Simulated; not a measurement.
# SiC: the equilibrium cell, part 2 of 2

Aim: relax the cell and atoms of SiC.

DFT PBE, scalar-relativistic, plane waves, PAW. Earlier steps stand in the parts before.

## Step 3: Relaxing cell and atoms

input.yaml reads:

```yaml
crystal:
  lattice:
    - [3.07662101, 0.0, 0.0]
    - [-1.53831051, 2.66443195, 0.0]
    - [0.0, 0.0, 15.09808432]
  atoms:
    - { symbol: Si, position: [0.33333333, 0.66666667, 0.83298615] }
    - { symbol: Si, position: [0.66666667, 0.33333333, 0.33298615] }
    - { symbol: Si, position: [0.66666667, 0.33333333, 0.6665006] }
    - { symbol: Si, position: [0.33333333, 0.66666667, 0.1665006] }
    - { symbol: Si, position: [0.0, 0.0, 0.49972942] }
    - { symbol: Si, position: [0.0, 0.0, 0.99972942] }
    - { symbol: C, position: [0.0, 0.0, 0.87436641] }
    - { symbol: C, position: [0.0, 0.0, 0.37436641] }
    - { symbol: C, position: [0.33333333, 0.66666667, 0.70799678] }
    - { symbol: C, position: [0.66666667, 0.33333333, 0.20799678] }
    - { symbol: C, position: [0.66666667, 0.33333333, 0.54152164] }
    - { symbol: C, position: [0.33333333, 0.66666667, 0.04152164] }
basis:
  ecutwfc: 420
kpoints:
  mp_grid: { grid: [12, 12, 2] }
hamiltonian:
  xc: pbe
scf:
  occupations: { method: gaussian, width: 0.02 }
output:
  forces: true
  stress: true
  eigenvalues: true
relax:
  adjacent_minimum: "off"
  f_tol: 0.005
  max_steps: 80
  cell: { stress_tol: 0.05 }
```

The run is started by

```sh
> dft run input.yaml --threads 4 --pin off --max-ram 8192MiB --backend cpu --events-out ev --progress --plain --runs-dir out
```

Output:

```text
Warning: RAYON_NUM_THREADS=4 ignored (pool sized by the plan → 4); use --threads N
Engine: dft, x86_64-unknown-linux-gnu
Pseudopotentials: kind: paw
Pseudopotential: Si, paw, valence charge 4, recommended cutoff 420 eV (normal), Si.paw
Pseudopotential: C, paw, valence charge 4, recommended cutoff 420 eV (normal), C.paw
Functional definition: PBE
  parameter kappa = 0.804
  parameter beta = 0.06672455060314922
  exchange = pbe_x(kappa = kappa, mu = beta*pi^2/3)
  correlation = pbe_c(beta = beta)
Crystal: 12 atoms, lattice volume = 123.766 Å³
Basis set: ecut = 420 eV, 2415 PW (Γ), exchange–correlation on 48×48×216 points (8 copies of the dense FFT grid, shifted against one another)
Bands: 36, of which v1, the nominal top of the filled ones, is band 24 counted from 1 (23 counted from 0)
Symmetry: 12 space group operations
Space group: P63mc (ITA 186), of the structure as read, at distance tolerance 5.0e-5 Å
k-points: 38 of 288
Non-local potential: Si, projectors of the file, l = 0: 2, l = 1: 2, l = 2: 2
Non-local potential: C, projectors of the file, l = 0: 2, l = 1: 2, l = 2: 1
PAW form: soft (Blöchl's): semilocal exchange-correlation on the pseudo side does not see the compensation charge
PAW one-centre angular grid: Si, 110 points (default); XC on 64 Gauss nodes
PAW one-centre angular grid: C, 110 points (default); XC on 64 Gauss nodes
Initial density: superposition of atomic densities (neutral atoms: chi_scale 0, normalization atom), corrected by the library's trained network
Initial wavefunctions: pseudopotential atomic-orbital guess
Functional: x = pbe(κ = 0.804, μ = 0.2195149727645171), c = pbe(β = 0.06672455060314922)
SCF iter   1: F=—  HF=-5322.942908 eV  |F-HF|=—  |Δ(HF+E_count)|=         —  Δρ=2.63e-3  dr2=8.96e-3  ethr=1.77e-3  ⟨swp⟩=6.9  Hψ=7075  notcnv=0  defer=17
preconditioner: auto → none  [insulator: Δε(μ)=2.000 eV  Ē_g=11.965 eV  σ=0.020 eV  W_gap=1.00  n_scr=10 (ndim 8)  ℏωp=23.1 eV  f_vac=0.000  D(μ)=0.00/eV (n_scr^D=0)  ε∞_Penn≈4.7]
SCF iter   2: F=—  HF=-5322.942533 eV  |F-HF|=—  |Δ(HF+E_count)|=   3.75e-4  Δρ=7.30e-4  dr2=3.01e-4  ethr=1.87e-5  ⟨swp⟩=2.2  Hψ=2633  notcnv=0  defer=261
SCF iter   3: F=—  HF=-5322.942846 eV  |F-HF|=—  |Δ(HF+E_count)|=   3.13e-4  Δρ=2.90e-4  dr2=4.19e-5  ethr=6.26e-7  ⟨swp⟩=2.6  Hψ=2097  notcnv=0  defer=261
SCF iter   4: F=—  HF=-5322.942907 eV  |F-HF|=—  |Δ(HF+E_count)|=   6.10e-5  Δρ=3.96e-5  dr2=4.75e-6  ethr=8.73e-8  ⟨swp⟩=2.0  Hψ=1997  notcnv=0  defer=261
SCF iter   5: F=—  HF=-5322.942907 eV  |F-HF|=—  |Δ(HF+E_count)|=   6.73e-8  Δρ=1.40e-5  dr2=1.61e-7  ethr=9.90e-9  ⟨swp⟩=2.1  Hψ=1748  notcnv=0  defer=261
SCF iter   6: F=-5322.942907 eV  HF=-5322.942907 eV  |F-HF|=4.68e-9  |Δ(HF+E_count)|=   2.54e-7  Δρ=2.91e-6  dr2=7.62e-9  ethr=2.08e-10  ⟨swp⟩=10.4  Hψ=6623  notcnv=0
SCF 1 converged in 6 iterations: F = -5322.942907 eV  dr2 = 7.62e-9
relax step   1: F+E_penalty+E_count = -5322.94290688 eV  Δ(F+E_penalty+E_count) = +0.000e0 eV  max|allowed force component| = 8.845e-3 eV/Å  Δτ_max = 0.0000 Å  P = +3.918 GPa  Ω = 123.766 Å³  (6 SCF iters, dr2 threshold 1.00e-7 eV, accepted)
Crystal: 12 atoms, lattice volume = 124.940 Å³
Initial density: handed on by an earlier stage of this run
Initial wavefunctions: those handed on with the density
iter 1 solved again at ethr=1.85e-5 eV; its pass at ethr=3.10e-3 eV (dr2=8.86e-3 eV) is discarded
SCF iter   1: F=—  HF=-5322.964272 eV  |F-HF|=—  |Δ(HF+E_count)|=         —  Δρ=2.35e-3  dr2=8.53e-3  ethr=1.85e-5  ⟨swp⟩=3.3  Hψ=5040  notcnv=0
preconditioner: auto → none  [insulator: Δε(μ)=2.003 eV  Ē_g=11.894 eV  σ=0.020 eV  W_gap=1.00  n_scr=10 (ndim 8)  ℏωp=23.0 eV  f_vac=0.000  D(μ)=0.00/eV (n_scr^D=0)  ε∞_Penn≈4.7]
SCF iter   2: F=—  HF=-5322.961654 eV  |F-HF|=—  |Δ(HF+E_count)|=   2.62e-3  Δρ=3.98e-4  dr2=2.46e-4  ethr=1.78e-5  ⟨swp⟩=2.3  Hψ=2489  notcnv=0
SCF iter   3: F=—  HF=-5322.961599 eV  |F-HF|=—  |Δ(HF+E_count)|=   5.48e-5  Δρ=1.20e-4  dr2=1.50e-5  ethr=5.13e-7  ⟨swp⟩=2.5  Hψ=2333  notcnv=0
SCF iter   4: F=—  HF=-5322.961600 eV  |F-HF|=—  |Δ(HF+E_count)|=   1.22e-6  Δρ=1.95e-5  dr2=1.43e-6  ethr=3.12e-8  ⟨swp⟩=2.6  Hψ=2349  notcnv=0
iter 5 did not close the SCF: its close was put off for the readings that it lacked (scf_convergence_deferred on its scf_iter line)
SCF iter   5: F=-5322.961600 eV  HF=-5322.961600 eV  |F-HF|=8.79e-9  |Δ(HF+E_count)|=   2.22e-7  Δρ=7.70e-6  dr2=6.85e-8  ethr=2.98e-9  ⟨swp⟩=2.2  Hψ=1861  notcnv=0
SCF iter   6: F=-5322.961600 eV  HF=-5322.961600 eV  |F-HF|=9.00e-10  |Δ(HF+E_count)|=   3.54e-8  Δρ=1.73e-6  dr2=2.26e-9  ethr=1.43e-10  ⟨swp⟩=4.6  Hψ=5316  notcnv=0
SCF 2 converged in 6 iterations: F = -5322.961600 eV  dr2 = 2.26e-9
relax step   2: F+E_penalty+E_count = -5322.96159985 eV  Δ(F+E_penalty+E_count) = -1.869e-2 eV  max|allowed force component| = 5.751e-3 eV/Å  Δτ_max = 0.0002 Å  P = +1.771 GPa  Ω = 124.940 Å³  energy of the carried Pulay correction = -2.107e-3 eV  (6 SCF iters, dr2 threshold 1.20e-6 eV, accepted)
Crystal: 12 atoms, lattice volume = 125.927 Å³
Basis set: ecut = 420 eV, 2451 PW (Γ), exchange–correlation on 48×48×216 points (8 copies of the dense FFT grid, shifted against one another)
iter 1 solved again at ethr=1.27e-5 eV; its pass at ethr=3.10e-3 eV (dr2=6.10e-3 eV) is discarded
SCF iter   1: F=—  HF=-5322.967209 eV  |F-HF|=—  |Δ(HF+E_count)|=         —  Δρ=1.94e-3  dr2=5.87e-3  ethr=1.27e-5  ⟨swp⟩=3.5  Hψ=4908  notcnv=0
preconditioner: auto → none  [insulator: Δε(μ)=2.009 eV  Ē_g=11.838 eV  σ=0.020 eV  W_gap=1.00  n_scr=10 (ndim 8)  ℏωp=22.9 eV  f_vac=0.000  D(μ)=0.00/eV (n_scr^D=0)  ε∞_Penn≈4.8]
SCF iter   2: F=—  HF=-5322.965415 eV  |F-HF|=—  |Δ(HF+E_count)|=   1.79e-3  Δρ=3.28e-4  dr2=1.70e-4  ethr=1.22e-5  ⟨swp⟩=2.2  Hψ=2216  notcnv=0
SCF iter   3: F=—  HF=-5322.965387 eV  |F-HF|=—  |Δ(HF+E_count)|=   2.81e-5  Δρ=9.97e-5  dr2=1.05e-5  ethr=3.53e-7  ⟨swp⟩=2.4  Hψ=2326  notcnv=0
SCF iter   4: F=—  HF=-5322.965388 eV  |F-HF|=—  |Δ(HF+E_count)|=   9.43e-7  Δρ=1.76e-5  dr2=1.28e-6  ethr=2.18e-8  ⟨swp⟩=2.7  Hψ=2428  notcnv=0
iter 5 did not close the SCF: its close was put off for the readings that it lacked (scf_convergence_deferred on its scf_iter line)
SCF iter   5: F=-5322.965388 eV  HF=-5322.965388 eV  |F-HF|=1.23e-8  |Δ(HF+E_count)|=   2.20e-7  Δρ=6.73e-6  dr2=4.75e-8  ethr=2.66e-9  ⟨swp⟩=2.2  Hψ=1857  notcnv=0
SCF iter   6: F=-5322.965388 eV  HF=-5322.965388 eV  |F-HF|=6.16e-10  |Δ(HF+E_count)|=   2.90e-8  Δρ=1.45e-6  dr2=1.60e-9  ethr=9.89e-11  ⟨swp⟩=4.8  Hψ=5426  notcnv=0
SCF 3 converged in 6 iterations: F = -5322.965388 eV  dr2 = 1.60e-9
relax step   3: F+E_penalty+E_count = -5322.96538787 eV  Δ(F+E_penalty+E_count) = -3.788e-3 eV  max|allowed force component| = 3.530e-4 eV/Å  Δτ_max = 0.0002 Å  P = +0.041 GPa  Ω = 125.927 Å³  energy of the carried Pulay correction = -3.860e-3 eV  (6 SCF iters, dr2 threshold 1.20e-6 eV, accepted)
[... 12 lines left out ...]
relax step   4: F+E_penalty+E_count = -5322.96534608 eV  Δ(F+E_penalty+E_count) = +4.179e-5 eV  max|allowed force component| = 2.130e-3 eV/Å  Δτ_max = 0.0002 Å  P = -0.001 GPa  Ω = 125.951 Å³  energy of the carried Pulay correction = -3.903e-3 eV  (6 SCF iters, dr2 threshold 1.20e-8 eV, accepted)
[... 11 lines left out ...]
relax step   5: F+E_penalty+E_count = -5322.96535277 eV  Δ(F+E_penalty+E_count) = -6.693e-6 eV  max|allowed force component| = 4.846e-4 eV/Å  Δτ_max = 0.0001 Å  P = +0.000 GPa  Ω = 125.951 Å³  energy of the carried Pulay correction = -3.902e-3 eV  (6 SCF iters, dr2 threshold 8.55e-9 eV, accepted)
[... 10 lines left out ...]
relax step   6: F+E_penalty+E_count = -5322.96957418 eV  Δ(F+E_penalty+E_count) = -4.221e-3 eV  max|allowed force component| = 4.805e-4 eV/Å  Δτ_max = 0.0000 Å  P = +0.056 GPa  Ω = 125.951 Å³  stress off target by 5.74e-2 GPa  SCF on the basis re-selected at this cell (its energy is not comparable with the rows above)  (6 SCF iters)
[... 13 lines left out ...]
relax step   7: F+E_penalty+E_count = -5322.96952181 eV  Δ(F+E_penalty+E_count) = +5.237e-5 eV  max|allowed force component| = 7.793e-5 eV/Å  Δτ_max = 0.0000 Å  P = +0.001 GPa  Ω = 125.983 Å³  energy of the carried Pulay correction = -5.814e-5 eV  (6 SCF iters, dr2 threshold 8.23e-9 eV, accepted)
iter 1 solved again at ethr=8.61e-8 eV; its pass at ethr=3.10e-3 eV (dr2=4.13e-5 eV) is discarded
SCF iter   1: F=—  HF=-5322.969577 eV  |F-HF|=—  |Δ(HF+E_count)|=         —  Δρ=4.53e-6  dr2=1.17e-8  ethr=8.61e-8  ⟨swp⟩=3.3  Hψ=11149  notcnv=0
eigensolver tolerance schedule: the retry pair's looser diagonalisation over-reported the residual by 3539.30 of it (diagonalisation noise at 0.11 of the residual, at the tolerance the schedule requests for it); recorded, not acted on — ethr = c·dr2/N_el stays at c = 1.0e-1
preconditioner: auto → none  [insulator: Δε(μ)=2.031 eV  Ē_g=11.845 eV  σ=0.020 eV  W_gap=1.00  n_scr=10 (ndim 8)  ℏωp=22.9 eV  f_vac=0.000  D(μ)=0.00/eV (n_scr^D=0)  ε∞_Penn≈4.7]
SCF iter   2: F=—  HF=-5322.969586 eV  |F-HF|=—  |Δ(HF+E_count)|=   8.58e-6  Δρ=2.46e-6  dr2=4.30e-9  ethr=2.43e-11  ⟨swp⟩=3.0  Hψ=3101  notcnv=0
SCF iter   3: F=—  HF=-5322.969586 eV  |F-HF|=—  |Δ(HF+E_count)|=  4.58e-10  Δρ=1.59e-6  dr2=1.53e-9  ethr=8.96e-12  ⟨swp⟩=1.0  Hψ=1368  notcnv=0
SCF iter   4: F=—  HF=-5322.969586 eV  |F-HF|=—  |Δ(HF+E_count)|=  6.82e-11  Δρ=5.23e-7  dr2=1.49e-10  ethr=3.18e-12  ⟨swp⟩=2.0  Hψ=2140  notcnv=0
iter 5 did not close the SCF: its close was put off for the readings that it lacked (scf_convergence_deferred on its scf_iter line)
SCF iter   5: F=-5322.969586 eV  HF=-5322.969586 eV  |F-HF|=0.00e0  |Δ(HF+E_count)|=  2.00e-11  Δρ=1.32e-7  dr2=9.21e-12  ethr=1.00e-12  ⟨swp⟩=1.0  Hψ=1368  notcnv=0
SCF iter   6: F=-5322.969586 eV  HF=-5322.969586 eV  |F-HF|=9.09e-13  |Δ(HF+E_count)|=  9.09e-13  Δρ=6.53e-8  dr2=2.75e-12  ethr=1.00e-12  ⟨swp⟩=2.5  Hψ=3971  notcnv=0
SCF 8 converged in 6 iterations: F = -5322.969586 eV  dr2 = 2.75e-12
relax step   8: F+E_penalty+E_count = -5322.96958580 eV  Δ(F+E_penalty+E_count) = -6.399e-5 eV  max|allowed force component| = 7.090e-5 eV/Å  Δτ_max = 0.0000 Å  P = +0.001 GPa  Ω = 125.983 Å³  stress off target by 1.55e-3 GPa  SCF on the basis re-selected at this cell (its energy is not comparable with the rows above)  (6 SCF iters)
basis re-selected at this cell: Δ(F+E_penalty+E_count) = -6.399e-5 eV, ΔP = +0.000 GPa vs the last step (what re-selecting the basis moved, of the pressure what is left beyond the Pulay correction that the steps carried, after the strain that the cell walked since its last selection, with what the two solves' SCF thresholds leave and, on support functions, any second-order correction that the steps lacked; it is no measure of the basis error at this ecutwfc). This SCF's stress stands 1.55e-3 GPa from its target on what of the cell is left free (relax.cell.stress_tol is 5.00e-2 GPa) and its largest allowed force component is 7.09e-5 eV/Å (relax.f_tol is 5.00e-3 eV/Å): within both
SCF converged after 6 iterations
Free energy (F): -5322.969586 eV
Harris-Foulkes:  -5322.969586 eV  (|F-HF|=9.09e-13)
Internal energy: -5322.969586 eV  (E = F + TS)
E sigma→0 (E₀):  -5322.969586 eV
Fermi energy:    10.356643 eV
--- Per-component energies (eV) ---
  E_band       = 165.141917
  E_kinetic    = 809.593039
  E_local      = -633.370428  (includes V_loc(G=0)·N_el)
  E_nonlocal   = 309.949392
  E_hartree    = 194.021660
  E_xc         = -631.496959
  E_vxc        = -654.242355  (∫ρ·V_xc dr)
  E_paw        = -3672.107932  (= ΣΔE_a)
  E_vpaw       = -54.831129  (= ΣTr[D̂ρ^β])
  E_aug_tail   = 0.000071  (compensation charges beyond the density's cutoff)
  E_ewald      = -1699.558428
  E_smearing   = -0.000000  (= −TS)
  E_closure    = 0.000000  (closes the sum)
  Σ components = -5322.969586   (vs F -5322.969586, Δ=0.00e0)
--- Forces (eV/Å), atoms counted from 1 ---
  atom   1  Si     0.00000000    -0.00000000     0.00006681
  atom   2  Si    -0.00000000     0.00000000     0.00006681
  atom   3  Si     0.00000000     0.00000000     0.00006323
  atom   4  Si    -0.00000000     0.00000000     0.00006323
  atom   5  Si     0.00000000    -0.00000000     0.00006118
  atom   6  Si    -0.00000000     0.00000000     0.00006118
  atom   7  C      0.00000000    -0.00000000    -0.00005838
  atom   8  C      0.00000000     0.00000000    -0.00005838
  atom   9  C     -0.00000000     0.00000000    -0.00007100
  atom  10  C      0.00000000    -0.00000000    -0.00007100
  atom  11  C     -0.00000000     0.00000000    -0.00006240
  atom  12  C      0.00000000     0.00000000    -0.00006240
  max |Σ_I F_I| component: 1.11e-6 eV/Å
--- Stress (GPa, compression-positive) ---
        0.000666      -0.000000      -0.000000
       -0.000000       0.000666      -0.000000
       -0.000000      -0.000000       0.001555
  P = ⅓ Tr σ = 0.0010 GPa (0.010 kbar)
--- Band table (eV; the first three rows and the last of 38) ---
  k-point 0: bands = ["-6.0000", "-5.4845", "-5.4495", "-3.9745", "-3.9458", "-2.4878", "0.8367", "3.1448", "3.1829", "6.9243", "6.9510", "8.2006", "8.2006", "8.3870", "8.3870", "8.4936", "8.4936", "8.9603", "8.9603", "9.0407", "9.0407", "9.3060", "9.3413", "9.3413", "14.3877", "14.5596", "14.9615", "15.4597", "15.4702", "15.8716", "16.1801", "16.1801", "16.4105", "16.4105", "16.5990", "16.7087"]
  k-point 1: bands = ["-5.8659", "-5.8659", "-4.8185", "-4.8185", "-3.0181", "-3.0181", "1.5843", "1.5843", "5.0292", "5.0292", "8.2594", "8.2594", "8.2594", "8.2594", "8.5772", "8.5772", "8.7065", "8.7065", "8.7065", "8.7065", "9.2460", "9.2460", "9.2460", "9.2460", "14.4549", "14.4549", "15.1947", "15.1947", "15.8261", "15.8261", "16.2740", "16.2740", "16.2740", "16.2740", "16.6012", "16.6012"]
  k-point 2: bands = ["-5.8808", "-5.3670", "-5.3316", "-3.8629", "-3.8340", "-2.3873", "0.9452", "3.2212", "3.2597", "6.8713", "6.9069", "7.5219", "7.7910", "7.8913", "7.9662", "8.2063", "8.2868", "8.5157", "8.5977", "8.8669", "8.8941", "8.9299", "9.2290", "9.2928", "14.7108", "14.9039", "15.1527", "15.6184", "15.6811", "15.8613", "16.0019", "16.1705", "16.4441", "16.4625", "16.5920", "16.6252"]
  k-point 37: bands = ["-1.5266", "-1.5266", "-1.3979", "-1.3979", "-1.3575", "-1.3575", "1.9288", "1.9288", "2.0959", "2.0959", "2.4886", "2.4886", "3.6091", "3.6091", "4.1461", "4.1461", "4.5650", "4.5650", "6.3225", "6.3225", "6.7317", "6.7317", "7.1016", "7.1016", "13.0081", "13.0081", "13.6616", "13.6616", "14.7599", "14.7599", "16.6364", "16.6364", "17.8285", "17.8285", "18.4969", "18.4969"]
--- Relaxed structure (6 steps of the walk, 6 accepted, 2 SCFs on fresh bases) ---
  F+E_penalty+E_count = -5322.96958580 eV   max|allowed force component| = 7.090e-5 eV/Å   (the final SCF, on the basis selected at the relaxed cell)
  cell:  # Å, volume = 125.9830 Å³
    - [3.0950015815161276, 2.903997493247543e-9, 6.415648296196462e-34]
    - [-1.5475007932729994, 2.680349992893982, 2.4126476072471693e-34]
    - [3.148389867474481e-33, 3.184858100202507e-33, 15.186570958265781]
  atoms:
    - { symbol: Si, position: [0.33333333333333337, 0.6666666666666667, 0.8329927007338949] }
    - { symbol: Si, position: [0.6666666666666666, 0.33333333333333337, 0.3329927007338948] }
    - { symbol: Si, position: [0.6666666666666666, 0.33333333333333337, 0.6665012399681822] }
    - { symbol: Si, position: [0.33333333333333337, 0.6666666666666667, 0.1665012399681822] }
    - { symbol: Si, position: [-7.85181520389165e-34, -9.617641546062945e-34, 0.4997230252782039] }
    - { symbol: Si, position: [8.334002146711003e-34, 7.73026593877932e-34, 0.9997230252782039] }
    - { symbol: C, position: [-8.71644012696399e-34, -3.8350172911663683e-34, 0.8743713553201519] }
    - { symbol: C, position: [4.913538603984882e-34, 3.3932949479477456e-34, 0.3743713553201518] }
    - { symbol: C, position: [0.33333333333333337, 0.6666666666666667, 0.7079991939765972] }
    - { symbol: C, position: [0.6666666666666666, 0.33333333333333337, 0.20799919397659708] }
    - { symbol: C, position: [0.6666666666666666, 0.33333333333333337, 0.5415134847229702] }
    - { symbol: C, position: [0.33333333333333337, 0.6666666666666667, 0.04151348472297017] }
```

Run time: 64 s. Hardware: 4 threads of Intel Xeon at 2.50GHz (Skylake/Cascade Lake), shared host; peak memory 0.53 GiB.

Relaxation path:

```csv
step,energy from step 1 (eV/cell),largest force component (eV/Å),pressure (GPa),volume (Å³)
1,0.0000,0.0088,3.92,123.77
2,-0.0187,0.0058,1.77,124.94
3,-0.0225,0.0004,0.04,125.93
4,-0.0224,0.0021,0.00,125.95
5,-0.0224,0.0005,0.00,125.95
6,-0.0267,0.0005,0.06,125.95
7,-0.0266,0.0001,0.00,125.98
8,-0.0267,0.0001,0.00,125.98
```

Step 1 is the start. Steps 6, 8 each repeat the geometry before them on a plane-wave basis chosen anew, so the energy can jump there without any move.

|  | before | after | change |
| --- | --- | --- | --- |
| a (Å) | 3.077 | 3.095 | +0.6 % |
| b (Å) | 3.077 | 3.095 | +0.6 % |
| c (Å) | 15.098 | 15.187 | +0.6 % |
| volume (Å³/atom) | 10.31 | 10.50 | +1.8 % |
| shortest distance (Å) | 1.883 | 1.894 | +0.6 % |
| space group (0.01 Å) | P6_3mc | P6_3mc | same |

The run keeps the 12 symmetry operations of the start, so it could not have lowered the symmetry.

## Step 4: Changing settings: ecutwfc 450 eV

input.yaml reads:

```yaml
crystal:
  lattice:
    - [3.0950015815, 2.9e-09, 0.0]
    - [-1.5475007933, 2.6803499929, 0.0]
    - [0.0, 0.0, 15.1865709583]
  atoms:
    - { symbol: Si, position: [0.3333333333, 0.6666666667, 0.8329927007] }
    - { symbol: Si, position: [0.6666666667, 0.3333333333, 0.3329927007] }
    - { symbol: Si, position: [0.6666666667, 0.3333333333, 0.66650124] }
    - { symbol: Si, position: [0.3333333333, 0.6666666667, 0.16650124] }
    - { symbol: Si, position: [0.0, 0.0, 0.4997230253] }
    - { symbol: Si, position: [0.0, 0.0, 0.9997230253] }
    - { symbol: C, position: [0.0, 0.0, 0.8743713553] }
    - { symbol: C, position: [0.0, 0.0, 0.3743713553] }
    - { symbol: C, position: [0.3333333333, 0.6666666667, 0.707999194] }
    - { symbol: C, position: [0.6666666667, 0.3333333333, 0.207999194] }
    - { symbol: C, position: [0.6666666667, 0.3333333333, 0.5415134847] }
    - { symbol: C, position: [0.3333333333, 0.6666666667, 0.0415134847] }
basis:
  ecutwfc: "450 eV"
kpoints:
  mp_grid: { grid: [12, 12, 2] }
hamiltonian:
  xc: pbe
scf:
  occupations: { method: gaussian, width: 0.02 }
output:
  forces: true
  eigenvalues: true
  stress: true
```

The run is started by

```sh
> dft run input.yaml --threads 4 --pin off --max-ram 8192MiB --backend cpu --events-out ev --progress --plain --runs-dir out
```

Output, shortened:

```text
Warning: RAYON_NUM_THREADS=4 ignored (pool sized by the plan → 4); use --threads N
[...]
[... 4 set-up lines as earlier in the session ...]
[...]
Crystal: 12 atoms, lattice volume = 125.983 Å³
[...]
  atom   5  Si     0.00000000     0.00000000     0.00013632
  atom   6  Si     0.00000000    -0.00000000     0.00013632
  atom   7  C      0.00000000    -0.00000000    -0.00000941
  atom   8  C     -0.00000000    -0.00000000    -0.00000941
[...]
--- Stress (GPa, compression-positive) ---
       -0.000644       0.000000       0.000000
       -0.000000      -0.000644      -0.000000
        0.000000      -0.000000       0.001360
  P = ⅓ Tr σ = 0.0000 GPa (0.000 kbar)
--- Band table (eV; the first three rows and the last of 38) ---
[...]
```

It took 7.9 s on 4 threads of Intel Xeon at 2.50GHz (Skylake/Cascade Lake), shared host; peak memory 0.5 GiB.

| run | ending | energy change | pressure (GPa) | gap (eV) | force (eV/Å) | cycles | time |
| --- | --- | --- | --- | --- | --- | --- | --- |
| step 3 | converged | 0 | 0.0 | 2.03 | 0.00 | - | 64 s |
| variant | converged | -1.1 meV/atom | 0.0 | 2.03 | 0.00 | 6 | 7.9 s |

Changing the cutoff moves the energy by -1.1 meV/atom. More plane waves (450 against 420 eV) lower the energy, so the reference carries about that much basis error.

## Step 5: Outcome

What follows sums up all 2 parts. Changes of volume or cell count from the first structure of part 1.

```
                                                               quantity                                                                        value
                                                           relaxed cell  a = 3.095 Å, b = 3.095 Å, c = 15.187 Å, α = 90.00°, β = 90.00°, γ = 120.00°
                                                   space group (0.01 Å)                                                             P6_3mc (No. 186)
                                                                 volume                                                                10.50 Å³/atom
formation energy (elements from runs with the same settings, not shown)                                                                -0.20 eV/atom
                                         energy, smearing taken to zero                                                            -443.5808 eV/atom
                                                        gap on the mesh                                                                      2.03 eV
                                                     remaining pressure                                                                     0.00 GPa
                       step 4, run with ecutwfc 450 eV (against step 3)                                                                -1.1 meV/atom
```

In words: Relaxation raised the volume by 1.8 %. Measured lattice constant a of SiC: 3.0806 Å (300 K; a printed reference work, textbook). This calculation gives 3.095 Å (+0.5 %). A measured lattice constant c of SiC is 15.1173 Å (300 K; a printed reference work, textbook); the calculated 15.187 Å misses it by +0.5 %. That is the cell relaxed with PBE, without thermal expansion or zero-point motion. The mesh shows a gap of 2.03 eV. 

These are semilocal Kohn-Sham gaps, which aren't the measured quantity. Such gaps usually fall short of the measured ones.
